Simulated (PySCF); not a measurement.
# CO2: fields and orbitals, part 2 of 4

For CO2, the scripts below treat its π system by CASSCF and NEVPT2, see where an electron leaves and enters, analyse its density (charges, bond critical points, surface potential), localise its valence orbitals and compute its lowest excited states.

PySCF 2.14.0; Gaussian basis, gas phase. Earlier steps stand in the parts before.

### Step 4. Removing and adding an electron (B3LYP/6-311g**)

Input file input.py:

```python
import numpy as np
from pyscf import gto, scf, dft
from pyscf.scf import atom_ks, atom_hf
from scipy.linalg import block_diag

def solve(mol, dm0=None, hcore=None):
    mf = (dft.UKS if mol.spin else dft.RKS)(mol, xc='b3lyp')
    mf.grids.level = 3
    mf = mf.density_fit(auxbasis='def2-universal-jkfit')
    mf.conv_tol, mf.max_cycle = 1e-8, 80
    if hcore is not None:
        mf.get_hcore = lambda *args: hcore
    mf.kernel(dm0)
    if not mf.converged:
        mf = mf.newton().run(mf.mo_coeff, mf.mo_occ, max_cycle=30)
    assert mf.converged, 'SCF not converged'
    return mf

mol = gto.M(atom='''
O     -1.14366     0.00005     0.00000
C      0.00000    -0.00013     0.00000
O      1.14366     0.00005     0.00000
''', basis='6-311g**', charge=0, spin=0, verbose=4)
mf = solve(mol)
out = dict(e0=mf.e_tot, dm0=mf.make_rdm1(), c=mf.mo_coeff, occ=mf.mo_occ, eps=mf.mo_energy)
for name, dq, spin in [('cation', 1, 1), ('anion', -1, 1)]:
    ion = mol.copy().set(charge=mol.charge + dq, spin=spin).build()
    mi = solve(ion)
    if spin and dq > 0 and mol.nao < 130:
        c, _, stable, _ = mi.stability(return_status=True)
        if not stable:
            mi = solve(ion, mi.make_rdm1(c, mi.mo_occ))
    print(name, 'vertical energy change / eV', (mi.e_tot - mf.e_tot) * 27.211386)
    out.update({'e_' + name: mi.e_tot, 'dm_' + name: mi.make_rdm1(), 's2_' + name: mi.spin_square()[0], 'eps_' + name: mi.mo_energy, 'occ_' + name: mi.mo_occ})
# spherically averaged free atoms, for the promolecule
atm = atom_ks.get_atm_nrks(mol, xc='b3lyp')
pro = block_diag(*[(atm[a[0]][2] * atm[a[0]][3]) @ atm[a[0]][2].T for a in mol._atom])
np.savez('result.npz', pro=pro, **out)
```

The run is started by

```console
$ OMP_NUM_THREADS=1 python input.py
```

Log:

```text
[ENV] PYSCF_TMPDIR <dir>
[ENV] PYSCF_MAX_MEMORY 1650
[INPUT] verbose = 4
[INPUT] num. atoms = 3
[INPUT] num. electrons = 22
[INPUT] charge = 0
[INPUT] spin (= nelec alpha-beta = 2S) = 0
[INPUT] symmetry False subgroup None
[INPUT] Mole.unit = angstrom
[INPUT] Symbol           X                Y                Z      unit          X                Y                Z       unit  Magmom
[INPUT]  1 O     -1.143660000000   0.000050000000   0.000000000000 AA   -2.161204179620   0.000094486306   0.000000000000 Bohr   0.0
[INPUT]  2 C      0.000000000000  -0.000130000000   0.000000000000 AA    0.000000000000  -0.000245664396   0.000000000000 Bohr   0.0
[INPUT]  3 O      1.143660000000   0.000050000000   0.000000000000 AA    2.161204179620   0.000094486306   0.000000000000 Bohr   0.0

nuclear repulsion = 59.2262406384354
number of shells = 24
number of NR pGTOs = 93
number of NR cGTOs = 54
basis = 6-311g**
ecp = {}

******** <class 'pyscf.df.df_jk.DFRKS'> ********
method = DFRKS
initial guess = minao
damping factor = 0
level_shift factor = 0
DIIS = <class 'pyscf.scf.diis.CDIIS'>
diis_start_cycle = 1
diis_space = 8
diis_damp = 0
SCF conv_tol = 1e-08
SCF conv_tol_grad = None
SCF max_cycles = 80
direct_scf = False
XC library pyscf.dft.libxc version 7.0.0
    S. Lehtola, C. Steigemann, M. J.T. Oliveira, and M. A.L. Marques.,  SoftwareX 7, 1–5 (2018)
XC functionals = b3lyp
    P. J. Stephens, F. J. Devlin, C. F. Chabalowski, and M. J. Frisch.,  J. Phys. Chem. 98, 11623 (1994)
radial grids:
    Treutler-Ahlrichs [JCP 102, 346 (1995); DOI:10.1063/1.469408] (M4) radial grids

becke partition: Becke, JCP 88, 2547 (1988); DOI:10.1063/1.454033
pruning grids: <function nwchem_prune at 0xe6297397c040>
grids dens level: 3
symmetrized grids: False
atomic radii adjust function: <function treutler_atomic_radii_adjust at 0xe6297397c720>
small_rho_cutoff = 0
Set gradient conv threshold to 0.0001
Initial guess from minao.
tot grids = 42288
******** <class 'pyscf.df.df.DF'> ********
auxbasis = def2-universal-jkfit
init E= -189.209668578037
[... the frontier-level lines of each cycle are left out ...]
cycle= 1 E= -188.494458661224  delta_E= 0.715  |g|= 0.925  |ddm|= 1.71
cycle= 2 E= -188.204590917656  delta_E= 0.29  |g|= 1.61  |ddm|= 1.07
cycle= 3 E= -188.639571615221  delta_E= -0.435  |g|= 0.0439  |ddm|= 0.703
cycle= 4 E= -188.639887701257  delta_E= -0.000316  |g|= 0.0175  |ddm|= 0.0413
cycle= 5 E= -188.639947030643  delta_E= -5.93e-05  |g|= 0.00162  |ddm|= 0.0118
cycle= 6 E= -188.639947391639  delta_E= -3.61e-07  |g|= 0.000209  |ddm|= 0.000629
cycle= 7 E= -188.639947399269  delta_E= -7.63e-09  |g|= 7.93e-06  |ddm|= 0.000135
Extra cycle  E= -188.639947399263  delta_E= 6.25e-12  |g|= 1.06e-05  |ddm|= 9.82e-06
converged SCF energy = -188.639947399263

******** <class 'pyscf.df.df_jk.DFUKS'> ********
method = DFUKS
initial guess = minao
damping factor = 0
level_shift factor = 0
DIIS = <class 'pyscf.scf.diis.CDIIS'>
diis_start_cycle = 1
diis_space = 8
diis_damp = 0
SCF conv_tol = 1e-08
SCF conv_tol_grad = None
SCF max_cycles = 80
direct_scf = False
number electrons alpha = 11  beta = 10
XC library pyscf.dft.libxc version 7.0.0
    S. Lehtola, C. Steigemann, M. J.T. Oliveira, and M. A.L. Marques.,  SoftwareX 7, 1–5 (2018)
XC functionals = b3lyp
    P. J. Stephens, F. J. Devlin, C. F. Chabalowski, and M. J. Frisch.,  J. Phys. Chem. 98, 11623 (1994)
radial grids:
    Treutler-Ahlrichs [JCP 102, 346 (1995); DOI:10.1063/1.469408] (M4) radial grids

becke partition: Becke, JCP 88, 2547 (1988); DOI:10.1063/1.454033
pruning grids: <function nwchem_prune at 0xe6297397c040>
grids dens level: 3
symmetrized grids: False
atomic radii adjust function: <function treutler_atomic_radii_adjust at 0xe6297397c720>
small_rho_cutoff = 0
Set gradient conv threshold to 0.0001
tot grids = 42288
******** <class 'pyscf.df.df.DF'> ********
auxbasis = def2-universal-jkfit
init E= -189.209668578037



cycle= 1 E= -188.042701196815  delta_E= 1.17  |g|= 0.447  |ddm|= 1.25
cycle= 2 E= -187.921154549944  delta_E= 0.122  |g|= 0.779  |ddm|= 0.637
cycle= 3 E= -188.131306361841  delta_E= -0.21  |g|= 0.0549  |ddm|= 0.362
cycle= 4 E= -188.132494826404  delta_E= -0.00119  |g|= 0.0147  |ddm|= 0.0372
cycle= 5 E= -188.13267520209  delta_E= -0.00018  |g|= 0.00364  |ddm|= 0.0122
cycle= 6 E= -188.132700958711  delta_E= -2.58e-05  |g|= 0.000692  |ddm|= 0.0063
cycle= 7 E= -188.132701652015  delta_E= -6.93e-07  |g|= 0.000144  |ddm|= 0.00108
cycle= 8 E= -188.132701683931  delta_E= -3.19e-08  |g|= 2.35e-05  |ddm|= 0.000227
cycle= 9 E= -188.132701684882  delta_E= -9.51e-10  |g|= 2.36e-06  |ddm|= 3.77e-05
Extra cycle  E= -188.132701684889  delta_E= -7.11e-12  |g|= 7.33e-07  |ddm|= 2.8e-06
converged SCF energy = -188.132701684889  <S^2> = 0.77493171  2S+1 = 2.0247782
uhf_internal: lowest eigs of H = [7.46053660e-07 2.87270827e-01 3.05170000e-01]
<class 'pyscf.df.df_jk.DFUKS'> wavefunction is stable in the internal stability analysis
cation vertical energy change / eV 13.802858930678044

******** <class 'pyscf.df.df_jk.DFUKS'> ********
method = DFUKS
initial guess = minao
damping factor = 0
level_shift factor = 0
DIIS = <class 'pyscf.scf.diis.CDIIS'>
diis_start_cycle = 1
diis_space = 8
diis_damp = 0
SCF conv_tol = 1e-08
SCF conv_tol_grad = None
SCF max_cycles = 80
direct_scf = False
number electrons alpha = 12  beta = 11
XC library pyscf.dft.libxc version 7.0.0
    S. Lehtola, C. Steigemann, M. J.T. Oliveira, and M. A.L. Marques.,  SoftwareX 7, 1–5 (2018)
XC functionals = b3lyp
    P. J. Stephens, F. J. Devlin, C. F. Chabalowski, and M. J. Frisch.,  J. Phys. Chem. 98, 11623 (1994)
radial grids:
    Treutler-Ahlrichs [JCP 102, 346 (1995); DOI:10.1063/1.469408] (M4) radial grids

becke partition: Becke, JCP 88, 2547 (1988); DOI:10.1063/1.454033
pruning grids: <function nwchem_prune at 0xe6297397c040>
grids dens level: 3
symmetrized grids: False
atomic radii adjust function: <function treutler_atomic_radii_adjust at 0xe6297397c720>
small_rho_cutoff = 0
Set gradient conv threshold to 0.0001
tot grids = 42288
******** <class 'pyscf.df.df.DF'> ********
auxbasis = def2-universal-jkfit
init E= -189.209668578037




cycle= 1 E= -188.303388130294  delta_E= 0.906  |g|= 0.708  |ddm|= 1.53
cycle= 2 E= -188.162632026929  delta_E= 0.141  |g|= 0.975  |ddm|= 1.05
cycle= 3 E= -188.471968770886  delta_E= -0.309  |g|= 0.0669  |ddm|= 0.546
cycle= 4 E= -188.473774858626  delta_E= -0.00181  |g|= 0.0161  |ddm|= 0.0824
cycle= 5 E= -188.473882436599  delta_E= -0.000108  |g|= 0.00139  |ddm|= 0.0198
cycle= 6 E= -188.47388381537  delta_E= -1.38e-06  |g|= 0.000295  |ddm|= 0.00255
cycle= 7 E= -188.47388391786  delta_E= -1.02e-07  |g|= 6.15e-05  |ddm|= 0.000865
cycle= 8 E= -188.473883921581  delta_E= -3.72e-09  |g|= 2.19e-05  |ddm|= 0.000179
Extra cycle  E= -188.473883921828  delta_E= -2.47e-10  |g|= 1.47e-05  |ddm|= 0.000114
converged SCF energy = -188.473883921828  <S^2> = 0.75251848  2S+1 = 2.0025169
anion vertical energy change / eV 4.518817384985768
Spherically averaged atomic KS for {'O', 'C'}

******** <class 'pyscf.scf.atom_ks.AtomSphAverageRKS'> ********
method = AtomSphAverageRKS
initial guess = vsap
damping factor = 0
level_shift factor = 0
diis_start_cycle = 1
diis_space = 12
SCF conv_tol = 1e-09
SCF conv_tol_grad = None
SCF max_cycles = 50
direct_scf = True
direct_scf_tol = 1e-13
XC library pyscf.dft.libxc version 7.0.0
    S. Lehtola, C. Steigemann, M. J.T. Oliveira, and M. A.L. Marques.,  SoftwareX 7, 1–5 (2018)
XC functionals = b3lyp
    P. J. Stephens, F. J. Devlin, C. F. Chabalowski, and M. J. Frisch.,  J. Phys. Chem. 98, 11623 (1994)
radial grids:
    Treutler-Ahlrichs [JCP 102, 346 (1995); DOI:10.1063/1.469408] (M4) radial grids

becke partition: Becke, JCP 88, 2547 (1988); DOI:10.1063/1.454033
pruning grids: <function nwchem_prune at 0xe6297397c040>
grids dens level: 3
symmetrized grids: False
atomic radii adjust function: <function treutler_atomic_radii_adjust at 0xe6297397c720>
User specified grid scheme (100, 434)
small_rho_cutoff = 0
Set gradient conv threshold to 3.16228e-05
tot grids = 24752
init E= -15.7027669011744
cycle= 1 E= -15.704941143542  delta_E= -0.00217  |g|=    0  |ddm|= 0.0739
cycle= 2 E= -15.7049573040393  delta_E= -1.62e-05  |g|=    0  |ddm|= 0.0175
cycle= 3 E= -15.7050077516798  delta_E= -5.04e-05  |g|=    0  |ddm|= 0.00977
cycle= 4 E= -15.7050078346548  delta_E= -8.3e-08  |g|=    0  |ddm|= 0.00146
cycle= 5 E= -15.7050081482605  delta_E= -3.14e-07  |g|=    0  |ddm|= 0.000749
cycle= 6 E= -15.7050081485206  delta_E= -2.6e-10  |g|=    0  |ddm|= 8.28e-05
Extra cycle  E= -15.7050081487265  delta_E= -2.06e-10  |g|=    0  |ddm|= 7.51e-05
Atomic HF for atom  O  converged. SCF energy = -15.7050081487265

******** <class 'pyscf.scf.atom_ks.AtomSphAverageRKS'> ********
method = AtomSphAverageRKS
initial guess = vsap
damping factor = 0
level_shift factor = 0
diis_start_cycle = 1
diis_space = 12
SCF conv_tol = 1e-09
SCF conv_tol_grad = None
SCF max_cycles = 50
direct_scf = True
direct_scf_tol = 1e-13
XC library pyscf.dft.libxc version 7.0.0
    S. Lehtola, C. Steigemann, M. J.T. Oliveira, and M. A.L. Marques.,  SoftwareX 7, 1–5 (2018)
XC functionals = b3lyp
    P. J. Stephens, F. J. Devlin, C. F. Chabalowski, and M. J. Frisch.,  J. Phys. Chem. 98, 11623 (1994)
radial grids:
    Treutler-Ahlrichs [JCP 102, 346 (1995); DOI:10.1063/1.469408] (M4) radial grids

becke partition: Becke, JCP 88, 2547 (1988); DOI:10.1063/1.454033
pruning grids: <function nwchem_prune at 0xe6297397c040>
grids dens level: 3
symmetrized grids: False
atomic radii adjust function: <function treutler_atomic_radii_adjust at 0xe6297397c720>
User specified grid scheme (100, 434)
small_rho_cutoff = 0
Set gradient conv threshold to 3.16228e-05
tot grids = 24752
init E= 21.5044587643374
cycle= 1 E= 21.4880922639438  delta_E= -0.0164  |g|=    0  |ddm|= 0.517
cycle= 2 E= 21.4832761398996  delta_E= -0.00482  |g|=    0  |ddm|= 0.27
cycle= 3 E= 21.479982306448  delta_E= -0.00329  |g|=    0  |ddm|= 0.138
cycle= 4 E= 21.4798308295575  delta_E= -0.000151  |g|=    0  |ddm|= 0.0483
cycle= 5 E= 21.4797293555936  delta_E= -0.000101  |g|=    0  |ddm|= 0.0242
cycle= 6 E= 21.4797246321724  delta_E= -4.72e-06  |g|=    0  |ddm|= 0.00853
cycle= 7 E= 21.4797214831248  delta_E= -3.15e-06  |g|=    0  |ddm|= 0.00427
cycle= 8 E= 21.4797213358823  delta_E= -1.47e-07  |g|=    0  |ddm|= 0.00151
cycle= 9 E= 21.479721237804  delta_E= -9.81e-08  |g|=    0  |ddm|= 0.000753
cycle= 10 E= 21.4797212332141  delta_E= -4.59e-09  |g|=    0  |ddm|= 0.000266
cycle= 11 E= 21.4797212299905  delta_E= -3.22e-09  |g|=    0  |ddm|= 8.83e-05
cycle= 12 E= 21.4797212299212  delta_E= -6.93e-11  |g|=    0  |ddm|= 1.04e-05
Extra cycle  E= 21.4797212299154  delta_E= -5.82e-12  |g|=    0  |ddm|= 9.46e-06
Atomic HF for atom  C  converged. SCF energy = 21.4797212299154
```

Run time: 25 s. Hardware: 1 thread of Arm Neoverse N1, shared host; peak memory 0.25 GiB.

The free atoms at the end serve only for the promolecule density; their printed energies are not used.

(Continued in part 3 of 4.)
